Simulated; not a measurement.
# CH3I: harmonic frequencies at the relaxed geometry, by script

Aim: harmonic frequencies at the relaxed geometry, for CH3I, run from a script. SMILES: CI.

All numbers are computed with an electronic-structure code through its Python package. Level of theory: PBE/def2-TZVP.

**Experimental background.**

The most precise values here come from optical frequency comb Fourier transform spectroscopy of the vapour in a multipass cell at 296 K. A fit to the ν₄ band, the degenerate asymmetric C–H stretch, places its origin at 3060.07846 ± 0.00003 cm⁻¹ [1]. The hot band ν₃+ν₄−ν₃ has its origin at 3062.04686 ± 0.00005 cm⁻¹ [1]; it starts from a molecule already excited in ν₃, the C–I stretch, and so is not a fundamental. The same fits give A = 5.144014 ± 0.000002 and B = 0.25033919 ± 0.00000003 cm⁻¹ for the v₄ = 1 state, and A = 5.147074 ± 0.000009 and B = 0.24852518 ± 0.00000002 cm⁻¹ for v₃ = v₄ = 1 [1]. These are constants of vibrationally excited states; for the ground state, a reference work gives B₀ = 0.250217 cm⁻¹ [3], and the 7501.31 MHz of another [2] is the same value in other units. The symmetric stretch ν₁ is centred at 2971 cm⁻¹ in the comb spectrum [1], against a compiled 2953.2 cm⁻¹ [3]; Fermi resonance with 2ν₅, and the way it is allowed for, may explain the difference. The other compiled fundamentals are ν₂ = 1250.8, ν₃ = 533.2, ν₅ = 1438.2 and ν₆ = 882.7 cm⁻¹, with ν₄ at 3060.3 cm⁻¹ [3].

The remaining values are taken from reference works and are not offered as fine tests. The C–H bond length is listed as 1.100 ± 0.01 Å, a dated value that is probably too long, and the C–I length as 2.140 ± 0.005 Å, both from spectroscopy [4]; another reference work gives 2.132 Å for C–I [5]. The dipole moment is given as 1.62 D [7] and, in an older value, as 1.59 D [6]. An older mean polarisability is 7.29 × 10⁻²⁴ cm³ [13]. The first ionisation energy is listed as 9.538 eV [3], and photoelectron values are 9.54 eV (vertical, e orbital) and 9.55 eV (adiabatic, to the ²E₃/₂ cation) [8]; the order of the last two is not significant at this precision. The A–X absorption continuum peaks at 38600 cm⁻¹ [3]. The C–I bond strength is 239 kJ/mol [11], or about 2.5 eV, while an old thermochemical value of 2.33 eV [3] appears too low. Relative to a static calculation without spin–orbit coupling, the C–H stretching fundamentals lie roughly 4 % below the harmonic wavenumbers, and spin–orbit coupling lowers both the first ionisation energy and the C–I dissociation energy by roughly 0.3 eV, the latter being lowered by a further 0.2 eV or so by zero-point motion. The gas-phase enthalpy of formation is 14.4 kJ/mol [10] and the proton affinity 691.7 kJ/mol [9]. The ¹²⁷I quadrupole coupling constant in the gas is −1934 MHz, and −1929 MHz in the deuterated species [12].

Sources

[1] "Line Positions and Intensities of the {\nu}$_4$ Band of Methyl Iodide Using Mid-Infrared Optical Frequency Comb Fourier Transform Spectroscopy" (2020, arXiv:2007.03718)
[2] a printed reference work, on rotational energy levels of symmetric rotor molecules
[3] a printed reference work, on electronic states and constants of methyl halide molecules
[4] a printed reference work, on bond lengths and angles of small carbon compounds
[5] a printed reference work, on hydrolysis kinetics and structure of acyl halides
[6] a printed reference work, on direct reactions of metals with organic halides
[7] a printed reference work, on permittivity and dipole moments of gases
[8] a printed reference work, on ionization energies of small gas-phase molecules
[9] a printed reference work, on gas-phase proton affinities of small molecules
[10] a printed reference work, on standard thermodynamic properties of chemical substances
[11] a printed reference work, on naming, properties and preparation of alkyl halides
[12] a printed reference work, on iodine nuclear quadrupole resonance frequencies and coupling constants
[13] a printed reference work, on dielectric and polar properties of organic molecules

Compared below:

From a printed reference work, data compilation, for the gas of CH3I: rotational constant 0.250217 cm⁻¹.

How close the calculation comes is told below.

**1. The structure**

Bond lengths: C1–I2 2.112 Å, C1–H3 1.094 Å, C1–H4 1.094 Å, C1–H5 1.094 Å. Angles: I2–C1–H3 111.1°, I2–C1–H4 111.1°, I2–C1–H5 111.1°, H3–C1–H4 107.8°, H3–C1–H5 107.8°, H4–C1–H5 107.8°.

The script holds or builds the structure itself.

**2. The code**

The input, freq.py:

```python
"""Vibrations of CH3I."""

import itertools
import warnings

import dft
from ase.data import atomic_numbers, covalent_radii
import numpy as np

GEOMETRY = """
C    -0.18610   -0.00410   -0.00480
I     1.92490    0.04230    0.04930
H    -0.54560   -0.79010   -0.67570
H    -0.60130   -0.19680    0.98910
H    -0.59190    0.94870   -0.35790
"""

warnings.simplefilter("ignore", dft.DeckWarning)

ch3i = dft.Crystal.molecule()
for line in GEOMETRY.strip().splitlines():
    symbol, *xyz = line.split()
    ch3i = ch3i.atom(symbol, [float(v) for v in xyz])

setup = (
    ch3i.calculation()
    .basis(gaussian="def2-TZVP")
    .functional("pbe")
)
symbols = [site.symbol for site in ch3i.cartesian_sites]
start = np.array([site.position_ang for site in ch3i.cartesian_sites], dtype=float)
data = setup.relax(force_tolerance=0.003).run().report
end = np.array(data["positions_ang"])

# pairs closer than 1.2 times the sum of covalent radii, before or after
radius = [covalent_radii[atomic_numbers[s]] for s in symbols]
span = lambda where, i, j: np.linalg.norm(where[i] - where[j])
bonded = [(i, j) for i, j in itertools.combinations(range(len(symbols)), 2) if min(span(start, i, j), span(end, i, j)) < 1.2 * (radius[i] + radius[j])]
print("pair        before    after (A)")
for i, j in bonded:
    print(f"{symbols[i]}{i}-{symbols[j]}{j}".ljust(10), f"{span(start, i, j):8.4f} {span(end, i, j):8.4f}")

# frequencies need a stationary point, so they are taken at the relaxed geometry
minimum = dft.Crystal.molecule()
for symbol, place in zip(symbols, end):
    minimum = minimum.atom(symbol, place.tolist())
vibrating = (
    minimum.calculation()
    .basis(gaussian="def2-TZVP")
    .functional("pbe")
    .phonons(temperatures=(298.15, 498.15, 100))
)
vib = vibrating.run().report["vibrations"]
sums = vib["harmonic_sums"]
modes = [m["omega_inv_cm"] for m in sums["modes_at_gamma"] if m["rigid_motion"] == "no"]
print("frequencies (1/cm):", " ".join(f"{w:.0f}" for w in modes))
print("imaginary modes:", sum(w < 0 for w in modes), " zero-point energy:", round(sums["zero_point_energy_ev"], 4), "eV")
print("T (K)   F_vib (eV)   S_vib (meV/K)   C_vib (meV/K)")
for row in zip(sums["temperatures_k"], sums["vibrational_free_energy_ev"], vib["entropy_ev_per_k"], vib["heat_capacity_ev_per_k"]):
    print(f"{row[0]:6.1f} {row[1]:11.4f} {1000 * row[2]:13.4f} {1000 * row[3]:15.4f}")
```

**3. The run**

The run is started by

```console
$ python freq.py
```

The program printed:

```text
pair        before    after (A)
C0-I1        2.1122   2.1531
C0-H2        1.0941   1.0925
C0-H3        1.0942   1.0925
C0-H4        1.0942   1.0925
frequencies (1/cm): 526 863 863 1228 1415 1415 3023 3135 3135
imaginary modes: 0  zero-point energy: 0.9672 eV
T (K)   F_vib (eV)   S_vib (meV/K)   C_vib (meV/K)
 298.1      0.9641        0.0430          0.1166
 398.1      0.9577        0.0875          0.1940
 498.1      0.9464        0.1386          0.2625
```

Run time: 35 s. Hardware: 1 thread of Intel Xeon Platinum 8488C (Sapphire Rapids), shared host; peak memory 0.22 GiB.

Lines on the test bed's own set-up are left out of the output.

A comment line of the script is reworded here; the code is as run.

**4. The runs side by side**

One row for each of the 2 runs:

```csv
run,kind of run,energy from run 2 (eV),SCF cycles in all,CPU time (s)
1,relaxation,0.0000,69,7.6
2,phonons,0.0000,227,27
```

**5. The relaxation of run 1, step by step**

Step by step:

| step | E - E(step 1) (eV) | largest force component (eV/Å) |
| --- | --- | --- |
| 1 | 0.0000 | 1.0624 |
| 2 | -0.0319 | 0.4045 |
| 3 | -0.0319 | 0.2864 |
| 4 | -0.0350 | 0.0708 |
| 5 | -0.0352 | 0.0010 |

Step 1 is the start.

Before: Bond lengths: C1–I2 2.112 Å, C1–H3 1.094 Å, C1–H4 1.094 Å, C1–H5 1.094 Å. Angles: I2–C1–H3 111.1°, I2–C1–H4 111.1°, I2–C1–H5 111.1°, H3–C1–H4 107.8°, H3–C1–H5 107.8°, H4–C1–H5 107.8°.

After: Bond lengths: C1–I2 2.153 Å, C1–H3 1.093 Å, C1–H4 1.093 Å, C1–H5 1.093 Å. Angles: I2–C1–H3 107.5°, I2–C1–H4 107.5°, I2–C1–H5 107.5°, H3–C1–H4 111.4°, H3–C1–H5 111.4°, H4–C1–H5 111.4°.

**6. Vibrations**

Frequencies (cm⁻¹; negative: imaginary): 526, 863, 863, 1228, 1415, 1415, 3023, 3135, 3135.

**7. Outcome**

| quantity | value |
| --- | --- |
| runs compared | 2 |
| moves of the relaxation of run 1 | 4 |
| energy gained in run 1 | 0.035 eV |
| last largest force component of run 1 | 0.0010 eV/Å |
| highest frequency | 3135 cm⁻¹ |
| imaginary modes | 0 |
| zero-point energy | 0.967 eV |

What this shows: The relaxed geometry gives a rotational constant B of 0.2477 cm⁻¹ for the commonest isotopes; measured is 0.250217 cm⁻¹ (a printed reference work, data compilation), a miss of -1.0 %. Ground-state constants hold zero-point motion. Run 1: The relaxation took 4 moves; the largest shift is 0.048 Å, of atom 1 (C). All frequencies are real, so the geometry is a minimum. The values are harmonic; measured fundamentals also hold anharmonic shifts, mostly downward for stretches. Caveats:
- The frequencies are harmonic and unscaled, in a modest basis. 
- def2 sets replace the cores of elements past krypton by effective core potentials.
